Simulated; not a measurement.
A 12-atom cell of CaWO₄ (I4_1/a) from a materials database, relaxed with r2SCAN in a plane-wave code. The symmetry is I4_1/a (No. 88, tetragonal); conventional cell a = 5.243 Å, c = 11.341 Å, 12.99 Å³ an atom. Ca has 8 O at 2.44–2.47 Å; W has 4 O at 1.79 Å; O has 1 W at 1.79 Å and 2 Ca at 2.44–2.47 Å. Non-magnetic throughout.

```yaml
crystal:
  lattice:
    - [3.70645, -5.67036, -0.04807]
    - [3.70645, 5.67036, -0.04807]
    - [-3.65786, 0.00000, 3.75535]
  atoms:
    - { symbol: Ca, position: [0.62502, 0.37498, 0.75000] }
    - { symbol: Ca, position: [0.37498, 0.62502, 0.25000] }
    - { symbol: W, position: [0.12494, 0.87506, 0.75000] }
    - { symbol: W, position: [0.87506, 0.12494, 0.25000] }
    - { symbol: O, position: [0.94242, 0.36443, 0.16214] }
    - { symbol: O, position: [0.63557, 0.05758, 0.33786] }
    - { symbol: O, position: [0.05758, 0.63557, 0.83786] }
    - { symbol: O, position: [0.36443, 0.94242, 0.66214] }
    - { symbol: O, position: [0.28027, 0.20237, 0.14484] }
    - { symbol: O, position: [0.79763, 0.71973, 0.35516] }
    - { symbol: O, position: [0.71973, 0.79763, 0.85516] }
    - { symbol: O, position: [0.20237, 0.28027, 0.64484] }
```

Calculated gaps on this cell:
```csv
level,k mesh,gap (eV),edges,least direct gap (eV)
LDA,6×6×8,4.09,Γ,4.09
PBE,6×6×8,4.20,Γ,4.20
PBE+SOC,6×6×8,4.16,Γ,4.16
r2SCAN,6×6×8,4.60,Γ,4.60
HSE06,4×4×4,5.71,Γ,5.71
DDH-PBE0,4×4×4,6.61,Γ,6.61
PBE0,4×4×4,6.49,Γ,6.49
Hartree-Fock,4×4×4,14.18,Γ,14.18
```

**Question.** What do measurements give for lattice constant a, lattice constant c, and how far off are the calculations?

**Answer.**
Comparison with experiment:
- Lattice constant a, measured 5.243 Å: PBE 5.304 (+1.2 %), r2SCAN 5.243 (0.0 %), PBEsol 5.223 (-0.4 %), LDA 5.152 (-1.7 %). Source: 5.243 Å (tetragonal a axis; a printed reference work on crystal structure and density of optical materials).
- Lattice constant c, measured 11.376 Å: PBE 11.524 (+1.3 %), r2SCAN 11.341 (-0.3 %), PBEsol 11.253 (-1.1 %), LDA 11.016 (-3.2 %). Source: 11.376 Å (tetragonal c axis; a printed reference work on crystal structure and density of optical materials).
The calculated lattice is static; the measured one holds thermal expansion and zero-point motion. Reports marked as nanostructured, strained, doped, implanted or mixed samples, and transport gaps, were set aside.

Only the levels marked +SOC include spin-orbit coupling.

The meshes of the hybrids are coarse, so their gaps aren't converged to the digits shown.

Timing: 15 timed runs behind this took 6.2 s to 5.6 min of wall time each (median 65 s), on 4 threads of AMD EPYC 9R45 (Zen 5). Of these: LDA single point (12 atoms), 6.2 s; r2SCAN single point (12 atoms), 12 s; LDA relaxation (12 atoms), 38 s; PBE relaxation (12 atoms), 39 s; HSE06 single point (12 atoms), 2.2 min; PBEsol phonon run, 5.6 min. Launch command: `dft run input.yaml --threads 4 --pin off --max-ram 7372MiB --backend cpu --events-out ev --progress --plain --runs-dir out`. This isn't a like-for-like benchmark. The hosts were shared, and the program was a development build.
